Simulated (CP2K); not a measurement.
**HBr (hydrogen bromide): HSE06-D4/ccGRB-D (core potential, admm exchange PBEX, admm type ADMM2, ngrids 4)**

What is the vertical singlet–triplet gap of HBr (hydrogen bromide) at HSE06-D4/ccGRB-D (core potential, admm exchange PBEX, admm type ADMM2, ngrids 4)? 

The results are computed with CP2K 2026.2.

3 further runs of the same task are left out: 1 for a known fault of the program, 2 set aside as unsound or not needed.

**Experimental background.**

Compiled equilibrium bond lengths of gaseous HBr are 0.1414 nm from spectroscopy [12] and 1.4145 Å from microwave spectroscopy [14]; a bond length of 1.41 Å is also tabulated [13]. Rotational constants were obtained from infrared line positions of the gas in an absorption cell, with a grating spectrometer that fully separated the lines of the two bromine isotopes [8]. For H⁷⁹Br, B₀ is 8.3516 ± 0.0001 cm⁻¹ and B₁ is 8.1190 ± 0.0001 cm⁻¹; for H⁸¹Br they are 8.3490 ± 0.0002 and 8.1165 ± 0.0002 cm⁻¹ [8]. The derived equilibrium constant of H⁷⁹Br, Bₑ = 8.4678 ± 0.0001 cm⁻¹ [8], is the one that corresponds to a calculated minimum-energy geometry. A compiled B of 8.46 cm⁻¹ [7] lies close to this equilibrium constant and well above B₀. The same infrared study places the fundamental of H⁷⁹Br at 2558.939 ± 0.001 cm⁻¹, and the first overtone at 5027.378 cm⁻¹ for H⁷⁹Br and 5026.636 cm⁻¹ for H⁸¹Br [8]. It also quotes a third overtone of H⁷⁹Br at 9694.495 cm⁻¹ from earlier photographic work [8]. Anharmonic analysis of the band centres gives a harmonic frequency ωₑ of 2649.855 cm⁻¹ for H⁷⁹Br [8]. Anharmonicity thus lowers the fundamental by about 91 cm⁻¹, and a harmonic calculation belongs beside ωₑ. Of the compiled stretching frequencies, 2558 cm⁻¹ for the vapour [18] matches the fundamental and 2650 cm⁻¹ [12] the harmonic value.

The compiled dissociation energies are 87.5 kcal/mol at 298 K [1], 87 kcal/mol [3] and 362 kJ/mol [2], which agree to within about 4 kJ/mol. A static well depth computed without spin-orbit coupling lies higher than the dissociation energy at absolute zero for two reasons: the zero-point energy of the molecule takes away about 16 kJ/mol, and the spin-orbit stabilisation of the free bromine atom about 15 kJ/mol more. At 298 K, thermal enthalpy restores about 4 kJ/mol. The enthalpy of formation of the gas from the elements is compiled as −36.2 kJ/mol [4, 5] and as −8.66 kcal/mol [6], the same value in different units; at 298 K the reference state of bromine is the liquid, so a calculation that starts from gaseous Br₂ must also include its vaporisation. The permanent dipole moment is compiled as 2.74 × 10⁻³⁰ C m [9], 0.82 D [10] and 0.827 D [11], which agree to about one per cent. Mean polarisability volumes are 3.49 Å³ from molar refraction [16], 3.58 × 10⁻²⁴ cm³ in an older compilation [15] and 3.61 × 10⁻²⁴ cm³ [17]; 1 Å³ equals 10⁻²⁴ cm³, so these values span 0.12 Å³. For the deuterated molecule DBr, the magnitude of the ⁷⁹Br nuclear quadrupole coupling is compiled as 533 MHz [19]. Comparison with a computed electric field gradient also requires the quadrupole moment of the ⁷⁹Br nucleus.

Sources

[1] a printed reference work, on bond dissociation energies of gaseous molecules
[2] a printed reference work, on chemical bonds, bond energies and intermolecular forces
[3] a printed reference work, on electronegativity, bond polarity and oxidation numbers
[4] a printed reference work, on thermochemical and physical properties of inorganic compounds
[5] a printed reference work, on standard thermodynamic data of elements and compounds
[6] a printed reference work, on heats and free energies of formation of compounds
[7] a printed reference work, on rotational energy levels and spectroscopy of linear molecules
[8] "Infrared Spectrum of Hydrobromic Aid" (1960, doi:10.6028/jres.064A.039)
[9] a printed reference work, on preparation and properties of halogens and hydrogen halides
[10] a printed reference work, on bond lengths and dipole moments of small molecules
[11] a printed reference work, on permittivity and dipole moments of gases
[12] a printed reference work, on molecular spectroscopy data for small molecules
[13] a printed reference work, on bond energies and bond lengths of simple molecules
[14] a printed reference work, on bond lengths and angles of gas-phase inorganic molecules
[15] a printed reference work, on heats of formation and intermolecular forces of molecules
[16] a printed reference work, on dipole moments and polarizabilities of small molecules
[17] a printed reference work, on molecular dipole moments, polarizabilities and electron affinities
[18] a printed reference work, on XH stretching frequencies of simple hydrides
[19] a printed reference work, on nuclear quadrupole coupling in diatomic halides

This is context; the session makes no direct comparison.

**1. The structure to begin with**

HBr: 2 atoms, total charge 0, spin state singlet. SMILES: `Br`. Geometry: relaxed at GFN2-xTB.

Bond lengths: Br1–H2 1.401 Å.

**2. The charge distribution at HSE06-D4/ccGRB-D (core potential, admm exchange PBEX, admm type ADMM2, ngrids 4)**

job.inp

```
&GLOBAL
    PROJECT job
    RUN_TYPE ENERGY_FORCE
    PRINT_LEVEL MEDIUM
&END

&FORCE_EVAL
    METHOD QS
    &DFT
        BASIS_SET_FILE_NAME BASIS_ccGRB_UZH
        BASIS_SET_FILE_NAME BASIS_ADMM_UZH
        POTENTIAL_FILE_NAME POTENTIAL_UZH
        &QS
            METHOD GAPW
            EPS_DEFAULT 1.0E-10
        &END
        &MGRID
            CUTOFF 280
            REL_CUTOFF 50
            NGRIDS 4
        &END
        &POISSON
            PERIODIC NONE
            POISSON_SOLVER WAVELET
        &END
        &SCF
            SCF_GUESS ATOMIC
            EPS_SCF 5.0E-07
            MAX_SCF 150
            ADDED_MOS 3
            &DIAGONALIZATION
                ALGORITHM STANDARD
            &END
            &MIXING
                METHOD DIRECT_P_MIXING
                ALPHA 0.4
            &END
        &END
        &XC
            &XC_FUNCTIONAL
                &HYB_GGA_XC_HSE06
                &END
            &END
            &HF
                FRACTION 0.25
                &SCREENING
                    EPS_SCHWARZ 1.0E-09
                &END
                &INTERACTION_POTENTIAL
                    POTENTIAL_TYPE SHORTRANGE
                    OMEGA 0.11
                &END
                &MEMORY
                    MAX_MEMORY 1050
                &END
            &END
            &VDW_POTENTIAL
                POTENTIAL_TYPE PAIR_POTENTIAL
                &PAIR_POTENTIAL
                    TYPE DFTD4
                    REFERENCE_FUNCTIONAL HSE06
                &END
            &END
        &END
        &AUXILIARY_DENSITY_MATRIX_METHOD
            ADMM_TYPE ADMM2
            EXCH_CORRECTION_FUNC PBEX
        &END
        &LOCALIZE
            METHOD CRAZY
            OPERATOR BERRY
            EPS_LOCALIZATION 1.0E-5
            &PRINT
                &WANNIER_CENTERS
                    IONS+CENTERS T
                    FILENAME =centres.xyz
                &END
                &WANNIER_SPREADS
                    FILENAME =spreads.txt
                &END
            &END
        &END
        &PRINT
            &MOMENTS
                PERIODIC F
                REFERENCE COM
                MAX_MOMENT 2
            &END
            &MO ON
                ENERGIES T
                OCCUPATION_NUMBERS T
                NDIGITS 6
                &EACH
                    QS_SCF 0
                &END
                ADD_LAST NUMERIC
            &END
            &HIRSHFELD OFF
            &END
            &EEQ_CHARGES ON
            &END
        &END
    &END
    &SUBSYS
        &CELL
            ABC 8.2 8.2 8.2
            PERIODIC NONE
        &END
        &COORD
            Br    -0.594900     0.214950    -0.300840
            H      0.594900    -0.214950     0.300840
        &END
        &TOPOLOGY
            &CENTER_COORDINATES
            &END
        &END
        &KIND Br
            BASIS_SET ORB ccGRB-D-q7
            BASIS_SET AUX_FIT admm-dzp-q7
            POTENTIAL GTH-PBE0-q7
        &END
        &KIND H
            BASIS_SET ORB ccGRB-D-q1
            BASIS_SET AUX_FIT admm-dzp-q1
            POTENTIAL GTH-PBE0-q1
        &END
    &END
    &PRINT
        &FORCES ON
        &END
    &END
&END
```

Launch:

```sh
$ OMP_NUM_THREADS=1 cp2k.psmp -i job.inp -o job.out
```

Output:

```text
CP2K| version string:                                       CP2K version 2026.2
[...]
 GLOBAL| Method name                                                        CP2K
[...]
 GLOBAL| Run type                                                   ENERGY_FORCE
[...]
 DFT| Spin restricted Kohn-Sham (RKS) calculation                            RKS
 DFT| Multiplicity                                                             1
[...]
 DFT| Charge                                                                   0
[...]
 FUNCTIONAL| HYB_GGA_XC_HSE06:
[...]
 QS| Method:                                                                GAPW
[...]
 QS| Density cutoff [a.u.]:                                                140.0
[...]
 QS| Relative density cutoff [a.u.]:                                        25.0
[...]
                             - Atoms:                                          2
[...]
                             - Spherical basis functions:                     18
[...]
 Number of electrons:                                                          8
[...]
     1 P_Mix/Diag. 0.40E+00    1.5     0.76960542       -13.7915321612 -1.38E+01
[...]
    12 DIIS/Diag.  0.46E-06    1.1     0.00000042       -14.0478449105 -8.27E-12
  *** SCF run converged in    12 steps ***
[...]
  Overlap energy of the core charge distribution:               0.00000145125425
  Self energy of the core charge distribution:                -29.67041569698727
  Core Hamiltonian energy:                                      6.71096623672005
  Hartree energy:                                              11.70754049819684
  Exchange-correlation energy:                                 -2.37234775183123
  Hartree-Fock Exchange energy:                                -0.55123927441339
  Dispersion energy:                                           -0.00018625572931
[...]
                     Mulliken Population Analysis
 #  Atom  Element  Kind  Atomic population                           Net charge
       1     Br       1          7.106862                             -0.106862
       2     H        2          0.893138                              0.106862
 # Total charge                              8.000000                  0.000000
[...]
  Dipole moment [Debye]
    X=  0.7795617E+00 Y= -0.2816963E+00 Z=  0.3942509E+00  Total=      0.9178797
  Quadrupole moment [Debye*Angstrom]
[...]
 ENERGY| Total FORCE_EVAL ( QS ) energy [hartree]            -14.047844910483640
 FORCES| Atomic forces [hartree/bohr]
 FORCES|   Atom     x               y               z               |f|
 FORCES|      1 -1.73180255E-02  6.34550475E-03 -8.86856997E-03   2.04653603E-02
 FORCES|      2  1.73229781E-02 -6.25915799E-03  8.76033272E-03   2.03962266E-02
 FORCES| Sum     4.95261546E-06  8.63467599E-05 -1.08237250E-04
 FORCES| Total atomic force                                       1.38548164E-04
[...]
```

It also wrote centres.xyz:

```text
6
 Particles+Wannier centers. Iteration:1_0
 Br         3.5051000000        4.3149500000        3.7991600000
  H         4.6949000000        3.8850500000        4.4008400000
  X        -3.9368652298        4.0447342024       -4.0246272968
  X         3.5284389927       -3.3848913124        3.8895160603
  X         3.5856050227       -4.0076087929        3.3117268318
  X         3.1523596567        4.0556611070        4.0481375910
```

It also wrote spreads.txt:

```text
4
1_0
     1      3.09727391      2.83912206
     2      3.82749889      3.43587279
     3      3.80922102      3.42291212
     4      3.73552381      3.37505983
 Total    14.4695176282   13.0729667881
```

Run time: 16 s. Hardware: 1 thread of AMD EPYC 9R45 (Zen 5), shared host; peak memory 0.52 GiB.

Atomic charges (e):

| atom | Mulliken |
| --- | --- |
| Br1 | -0.107 |
| H2 | +0.107 |

**3. The triplet**

job.inp

```
&GLOBAL
  PROJECT_NAME job
  RUN_TYPE ENERGY_FORCE
  PRINT_LEVEL MEDIUM
&END GLOBAL
&FORCE_EVAL
  METHOD QUICKSTEP
  &DFT
    BASIS_SET_FILE_NAME BASIS_ccGRB_UZH
    BASIS_SET_FILE_NAME BASIS_ADMM_UZH
    POTENTIAL_FILE_NAME POTENTIAL_UZH
    CHARGE 0
    MULTIPLICITY 3
    LSD T
    &QS
      METHOD GAPW
      EPS_DEFAULT 1.0E-10
    &END QS
    &MGRID
      CUTOFF 280
      REL_CUTOFF 50
      NGRIDS 4
    &END MGRID
    &POISSON
      PERIODIC NONE
      POISSON_SOLVER WAVELET
    &END POISSON
    &SCF
      SCF_GUESS ATOMIC
      EPS_SCF 5.0E-07
      MAX_SCF 80
      ADDED_MOS 3
      &DIAGONALIZATION
        ALGORITHM STANDARD
      &END DIAGONALIZATION
      &MIXING
        METHOD DIRECT_P_MIXING
        ALPHA 0.4
      &END MIXING
    &END SCF
    &XC
      &XC_FUNCTIONAL
        &HYB_GGA_XC_HSE06
        &END HYB_GGA_XC_HSE06
      &END XC_FUNCTIONAL
      &HF
        FRACTION 0.25
        &SCREENING
          EPS_SCHWARZ 1.0E-09
          SCREEN_ON_INITIAL_P F
        &END SCREENING
        &INTERACTION_POTENTIAL
          POTENTIAL_TYPE SHORTRANGE
          OMEGA 0.11
        &END INTERACTION_POTENTIAL
        &MEMORY
          MAX_MEMORY 1050
        &END MEMORY
      &END HF
      &VDW_POTENTIAL
        POTENTIAL_TYPE PAIR_POTENTIAL
        &PAIR_POTENTIAL
          TYPE DFTD4
          REFERENCE_FUNCTIONAL HSE06
        &END PAIR_POTENTIAL
      &END VDW_POTENTIAL
    &END XC
    &AUXILIARY_DENSITY_MATRIX_METHOD
      ADMM_TYPE ADMM2
      EXCH_CORRECTION_FUNC PBEX
    &END AUXILIARY_DENSITY_MATRIX_METHOD
    &LOCALIZE
      METHOD CRAZY
      OPERATOR BERRY
      EPS_LOCALIZATION 1.0E-5
      &PRINT
        &WANNIER_CENTERS
          IONS+CENTERS T
          FILENAME =centres.xyz
        &END WANNIER_CENTERS
        &WANNIER_SPREADS
          FILENAME =spreads.txt
        &END WANNIER_SPREADS
      &END PRINT
    &END LOCALIZE
    &PRINT
      &MOMENTS
        PERIODIC F
        REFERENCE COM
        MAX_MOMENT 2
      &END MOMENTS
      &MO ON
        ENERGIES T
        OCCUPATION_NUMBERS T
        NDIGITS 6
        &EACH
          QS_SCF 0
        &END EACH
        ADD_LAST NUMERIC
      &END MO
      &HIRSHFELD OFF
      &END HIRSHFELD
      &EEQ_CHARGES ON
      &END EEQ_CHARGES
    &END PRINT
  &END DFT
  &SUBSYS
    &CELL
      ABC [angstrom] 8.2 8.2 8.2
      PERIODIC NONE
    &END CELL
    &COORD
      Br    -0.594900     0.214950    -0.300840
      H      0.594900    -0.214950     0.300840
    &END COORD
    &TOPOLOGY
      &CENTER_COORDINATES
      &END CENTER_COORDINATES
    &END TOPOLOGY
    &KIND Br
      BASIS_SET ORB ccGRB-D-q7
      BASIS_SET AUX_FIT admm-dzp-q7
      POTENTIAL GTH-PBE0-q7
    &END KIND
    &KIND H
      BASIS_SET ORB ccGRB-D-q1
      BASIS_SET AUX_FIT admm-dzp-q1
      POTENTIAL GTH-PBE0-q1
    &END KIND
  &END SUBSYS
  &PRINT
    &FORCES ON
    &END FORCES
  &END PRINT
&END FORCE_EVAL
```

Launch:

```sh
$ OMP_NUM_THREADS=1 cp2k.psmp job.inp > job.out
```

Output (excerpt; [...] marks lines left out):

```text
CP2K| version string:                                       CP2K version 2026.2
[...]
 GLOBAL| Method name                                                        CP2K
[...]
 GLOBAL| Run type                                                   ENERGY_FORCE
[...]
 DFT| Spin unrestricted (spin-polarized) Kohn-Sham calculation               UKS
 DFT| Multiplicity                                                             3
[...]
 DFT| Charge                                                                   0
[...]
 FUNCTIONAL| HYB_GGA_XC_HSE06:
[...]
 QS| Method:                                                                GAPW
[...]
 QS| Density cutoff [a.u.]:                                                140.0
[...]
 QS| Relative density cutoff [a.u.]:                                        25.0
[...]
                             - Atoms:                                          2
[...]
                             - Spherical basis functions:                     18
[...]
 Number of electrons:                                                          5
[...]
     1 P_Mix/Diag. 0.40E+00    2.6     0.49734234       -13.6105586562 -1.36E+01
[...]
    17 DIIS/Diag.  0.30E-06    2.2     0.00000047       -13.7937664359 -3.55E-13
  *** SCF run converged in    17 steps ***
[...]
  Overlap energy of the core charge distribution:               0.00000145125425
  Self energy of the core charge distribution:                -29.67041569698727
  Core Hamiltonian energy:                                      6.92479630488581
  Hartree energy:                                              11.74703744727375
  Exchange-correlation energy:                                 -2.36307196584748
  Hartree-Fock Exchange energy:                                -0.55292614593406
  Dispersion energy:                                           -0.00018625572931
[...]
  Ideal and single determinant S**2 :                    2.000000       2.002104
[...]
                     Mulliken Population Analysis
 #  Atom  Element  Kind  Atomic population (alpha,beta) Net charge  Spin moment
       1     Br       1         4.090537     2.681261     0.228202     1.409275
[...]
  Dipole moment [Debye]
    X= -0.6671989E+00 Y=  0.2410485E+00 Z= -0.3373632E+00  Total=      0.7855397
  Quadrupole moment [Debye*Angstrom]
[...]
 ENERGY| Total FORCE_EVAL ( QS ) energy [hartree]            -13.793766435880057
[...]
```

It also wrote spreads.txt:

```text
5
1_0
     1      4.04925056      3.62319132
     2      3.44023000      3.13033099
     3      3.61555778      3.27979851
     4      3.56113252      3.22460745
     5      4.14961049      3.69766509
 Total    18.8157813425   16.9555933648
     3
1_0
     1      3.00903104      2.76846907
     2      3.32617413      3.03990386
     3      3.29902393      3.01686120
 Total     9.6342291059    8.8252341315
```

It took 43 s on 1 thread of AMD EPYC 9R45 (Zen 5), shared host; peak memory 0.63 GiB.

Atomic charges (e):

| atom | Mulliken |
| --- | --- |
| Br1 | +0.228 |
| H2 | -0.228 |

**4. Summary of results**

At HSE06-D4/ccGRB-D (core potential, admm exchange PBEX, admm type ADMM2, ngrids 4):

```
                                        quantity         value
                           singlet: total energy  -14.04784 Eh
                          singlet: dipole moment        0.92 D
                            singlet: HOMO energy      -8.29 eV
                            singlet: LUMO energy       0.10 eV
                          singlet: HOMO–LUMO gap       8.39 eV
                      singlet: dispersion energy  -0.49 kJ/mol
               singlet: largest force on an atom    1.052 eV/Å
                           triplet: total energy  -13.79377 Eh
                          triplet: dipole moment        0.79 D
     triplet: HOMO energy (highest over α and β)      -1.76 eV
                      triplet: dispersion energy  -0.49 kJ/mol
                                   triplet: ⟨S²⟩         2.002
               triplet: largest force on an atom   10.446 eV/Å
vertical energy of the triplet above the singlet      6.914 eV
```

**Reading.** At this shape the triplet lies 6.91 eV (667 kJ/mol) above the singlet. The largest force (singlet) is 1.05 eV/Å: the shape isn't a stationary point for this species at this level.
